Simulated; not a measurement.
# CN (SMILES [C]#N): levels of theory compared

Wanted: a comparison of 6 runs (UHF/6-31G, UB2PLYP/6-31G, UB3LYP/3-21G, UPBE/3-21G, UMP2/6-31G, UCCSD(T)/6-31G) of CN. 

The results are computed with an electronic-structure code.

77 further runs of the same task are left out: 77 set aside as unsound or not needed.

**What is known from experiment.**

**Q: What is the bond length?**
A: Reference works give 1.1718 Å for the gas-phase molecule in its ²Σ ground state [1, 2]. This is the equilibrium separation, derived from molecular spectroscopy [1].

**Q: Where does the C–N stretch lie?**
A: The compiled harmonic wavenumber of gaseous ¹²C¹⁴N is 2068.705 cm⁻¹ [1], the value to set beside a harmonic calculation. Anharmonicity lowers the observed fundamental by roughly 26 cm⁻¹. A gas-phase fundamental of 2046.16 cm⁻¹, quoted from earlier work [4], lies only 22.5 cm⁻¹ below the harmonic value and so appears about 4 cm⁻¹ too high. In solid argon, infrared spectra place the band at 2044.4 cm⁻¹ [3, 4], and that of ¹³CN at 2002.2 cm⁻¹ [4]. These are fundamentals of the trapped radical, which the matrix may shift slightly from the gas.

**Q: What is known of electronic excitation, ionisation and electron attachment?**
A: Laser-induced fluorescence in acetonitrile or methane/nitrogen plasmas excites the B ²Σ⁺ ← X ²Σ⁺ transition at 387 nm [7]; this is a pump wavelength, not a measured absorption maximum. The compiled first ionisation energy is 14 eV [11], a rounded value. For the electron affinity, reference works give 3.82 eV [5] and 3.862 eV [6]; the second agrees with the accepted value, while the first is older and slightly low.

**Q: How strong is the bond, and what is the enthalpy of formation?**
A: The compiled dissociation energy D₀ is 755.6 kJ/mol [10], roughly 10 kJ/mol above the value now accepted. Compiled enthalpies of formation of the gas are 423 ± 4 kJ/mol [8] and, at 0 K, 456 ± 12 kJ/mol [9]. Both are old values, lying on either side of the roughly 440 kJ/mol now accepted, and the difference between them is far too large to come from temperature. None of these three energies is suited to a fine test.

Sources

[1] a printed reference work, on spectroscopic constants of diatomic molecules
[2] a printed reference work, on bond properties of heteronuclear diatomic molecules
[3] "Cyanides, Isocyanides, and Hydrides of Zn, Cd and Hg from Metal Atom and HCN Reactions: Matrix Infrared Spectra and Electronic Structure Calculations" (2021, doi:10.1002/cphc.202100011)
[4] "(Noble Gas) n ‐NC+ Molecular Ions in Noble Gas Matrices: Matrix Infrared Spectra and Electronic Structure Calculations" (2021, doi:10.1002/chem.202103142)
[5] a printed reference work, on molecular dipole moments, polarizabilities and electron affinities
[6] a printed reference work, on electron affinities and ionization of atoms and molecules
[7] a printed reference work, on laser-induced fluorescence detection of plasma species
[8] a printed reference work, on thermochemical and electrochemical data tables
[9] a printed reference work, on standard thermodynamic properties of substances
[10] a printed reference work, on spatial-energy parameters and molecular dissociation energies
[11] a printed reference work, on molecular orbital description of homonuclear diatomic molecules

This is context; the session makes no direct comparison.

### Step 1. The molecule

CN has 2 atoms, charge 0, and is taken as a doublet. SMILES: `[C]#N`. The N2–C1 distance was set to 2.900 Å, away from the relaxed value.

### Step 2. A single-point energy at UHF/6-31G (run 1)

The input, run.yaml:

```yaml
crystal:
  periodic: [false, false, false]
  atoms:
    - {symbol: C, position_ang: [1.982382, -0.641594, 1.020791]}
    - {symbol: "N", position_ang: [-0.495600, 0.160400, -0.255200]}
basis:
  gaussian: {orbitals: 6-31G}
magnetization: {spin_polarized: true, initial_magnetization: 1}
hamiltonian: {xc: hf}
accuracy: high
```

Started as:

```bash
$ dft run run.yaml --threads 1 --pin off --max-ram 2610MiB --events-out events.jsonl --progress --plain --runs-dir runs
```

What it wrote:

```text
Warning: RAYON_NUM_THREADS=1 ignored (pool sized by the plan → 1); use --threads N
Functional definition: HF
  name "HF"
  exchange = exact_x
  correlation = 0
409 factors; integrals over basis functions are off by at most 2.7e-9 eV
mean field evaluation 1: about -2472.1042 eV, gradient 4.0e1 eV
mean field evaluation 2: about -2472.1045 eV, gradient 4.0e1 eV
mean field evaluation 4: about -2437.2577 eV, gradient 8.2e1 eV
mean field evaluation 8: about -2500.8327 eV, gradient 8.6e0 eV
mean field evaluation 16: about -2502.3699 eV, gradient 1.1e-8 eV
mean field evaluation 32: about -2505.1364 eV, gradient 1.4e-1 eV
mean field evaluation 64: about -2502.4677 eV, gradient 7.1e0 eV
mean field evaluation 96: about -2503.1401 eV, gradient 3.4e-1 eV
mean field evaluation 128: about -2477.6319 eV, gradient 4.6e1 eV
mean field evaluation 160: about -2498.4752 eV, gradient 1.0e1 eV
mean field evaluation 192: about -2499.1032 eV, gradient 3.9e-3 eV
mean field -2505.14267626 eV, -92.0622953058 hartree, gradient 5.0e-8 eV, S^2 2.755311; 9 other end points of the search recorded, 0 dependent functions left out
reference -2505.14267626 eV, -92.0622953058 hartree; 7, 6 occupied and 11, 12 virtual orbitals, 409 factors
Total energy: -2505.14267626 eV, -92.0622953058 hartree
```

Run time: 0.46 s. Hardware: 1 thread of Intel Xeon Platinum 8375C at 2.90GHz (Ice Lake), shared host.

### Step 3. A single-point energy at UB2PLYP/6-31G (run 2)

The input, job.yaml:

```yaml
crystal:
  periodic: [false, false, false]
  atoms:
    - {symbol: C, position_ang: [1.982382, -0.641594, 1.020791]}
    - {symbol: "N", position_ang: [-0.495600, 0.160400, -0.255200]}
basis:
  gaussian:
    orbitals: 6-31G
hamiltonian:
  xc: {name: B2PLYP}
magnetization:
  spin_polarized: true
  initial_magnetization: 1
correlation:
  frozen_orbitals: {C: 1, "N": 1}
accuracy: high
```

Started as:

```bash
$ dft run job.yaml --threads 1 --pin off --max-ram 2610MiB --events-out events.jsonl --progress --plain --runs-dir runs
```

What it wrote:

```text
Warning: RAYON_NUM_THREADS=1 ignored (pool sized by the plan → 1); use --threads N
Functional definition: B2PLYP
  name "B2PLYP"
  parameter a = 0.53
  parameter c = 0.27
  exchange = (1 - a)*b88_x + a*exact_x
  correlation = (1 - c)*lyp_c + c*(mp2_os + mp2_ss)
409 factors; integrals over basis functions are off by at most 2.7e-9 eV
mean field evaluation 1: about -2477.8119 eV, gradient 4.7e1 eV
mean field evaluation 2: about -2477.8107 eV, gradient 4.7e1 eV
mean field evaluation 4: about -2409.9722 eV, gradient 7.7e1 eV
mean field evaluation 8: about -2510.9339 eV, gradient 7.1e0 eV
mean field evaluation 16: about -2511.9474 eV, gradient 2.3e-8 eV
mean field evaluation 32: about -2511.9474 eV, gradient 7.6e-8 eV
mean field evaluation 64: about -2447.5124 eV, gradient 5.1e1 eV
mean field -2511.94741970 eV, -92.3123650148 hartree, gradient 5.0e-8 eV, S^2 2.702799; 3 other end points of the search recorded, 0 dependent functions left out
2 core orbitals not correlated: weight in the atoms' cores, before any rotation towards them, 1.000 or more for the frozen orbitals, at most 0.000 for the correlated occupied ones
reference -2511.94743460 eV, -92.3123655625 hartree; 5, 4 occupied and 11, 12 virtual orbitals, 409 factors
second order -1.76618611 eV of doubles, -0.00000000 eV of singles
Total energy: -2512.42430485 eV, -92.3298902209 hartree
```

Wall time 1.2 s (1 thread of Intel Xeon Platinum 8375C at 2.90GHz (Ice Lake), shared host); peak memory 0.11 GiB.

Runs 3 to 5 aren't shown in full; the table further down has their settings and results.

### Step 4. The energy at UCCSD(T)/6-31G (run 6)

The input, in.yaml:

```yaml
crystal:
  periodic: [false, false, false]
  atoms:
    - {symbol: C, position_ang: [1.982382, -0.641594, 1.020791]}
    - {symbol: "N", position_ang: [-0.495600, 0.160400, -0.255200]}
basis:
  gaussian:
    orbitals: 6-31G
scf:
  omitted_lower_state_checks: [cluster_reference, increment]
correlation:
  method: ccsd_t
  frozen_orbitals: {C: 1, "N": 1}
accuracy: high
magnetization:
  spin_polarized: true
  initial_magnetization: 1
```

Started as:

```bash
$ dft run in.yaml --threads 1 --pin off --max-ram 2610MiB --events-out events.jsonl --progress --plain --runs-dir runs
```

What it wrote:

```text
Warning: RAYON_NUM_THREADS=1 ignored (pool sized by the plan → 1); use --threads N
[... 18 lines left out ...]
2 core orbitals not correlated: weight in the atoms' cores, before any rotation towards them, 1.000 or more for the frozen orbitals, at most 0.000 for the correlated occupied ones
[... 49 lines left out ...]
Total energy: -2507.11333203 eV, -92.1347155696 hartree
Checks for a lower state left out: cluster_reference, increment
```

Run time: 0.87 s. Hardware: 1 thread of Intel Xeon Platinum 8375C at 2.90GHz (Ice Lake), shared host.

### Step 5. Overview of the runs

```tsv
run	level	frozen core orbitals	energy (Eh)	⟨S²⟩	wall time
1	UHF/6-31G	–	-92.062295	2.755	0.46 s
2	UB2PLYP/6-31G	2	-92.329890	2.703	1.2 s
3	UB3LYP/3-21G	–	-91.944506	2.645	1.2 s
4	UPBE/3-21G	–	-91.808619	2.569	2.1 s
5	UMP2/6-31G	2	-92.113131	2.755	0.42 s
6	UCCSD(T)/6-31G	2	-92.134716	2.755	0.87 s
```

### Step 6. Summary of results

```
                                          quantity         value
                               run 6: total energy  -92.13472 Eh
run 6: correlation energy (2 core orbitals frozen)     -72.4 mEh
                             run 6: (T) correction     -0.58 mEh
          run 6: ⟨S²⟩ of the reference determinant         2.755
                              run 6: T1 diagnostic         0.006
```

What this shows: Below the UHF energy at the same shape and in the same basis (6-31G): UMP2 -50.8 mEh; UCCSD(T) -72.4 mEh. Totals of different functionals can't be ranked against each other. Spin contamination of the reference: run 1 ⟨S²⟩ = 2.76, run 5 ⟨S²⟩ = 2.76, run 6 ⟨S²⟩ = 2.76, run 2 ⟨S²⟩ = 2.70, run 3 ⟨S²⟩ = 2.64, run 4 ⟨S²⟩ = 2.57. Where it is this large, the reference is a mixture of spin states, and values that rest on it are in doubt. All runs together took 6.3 s, the longest 2.1 s.
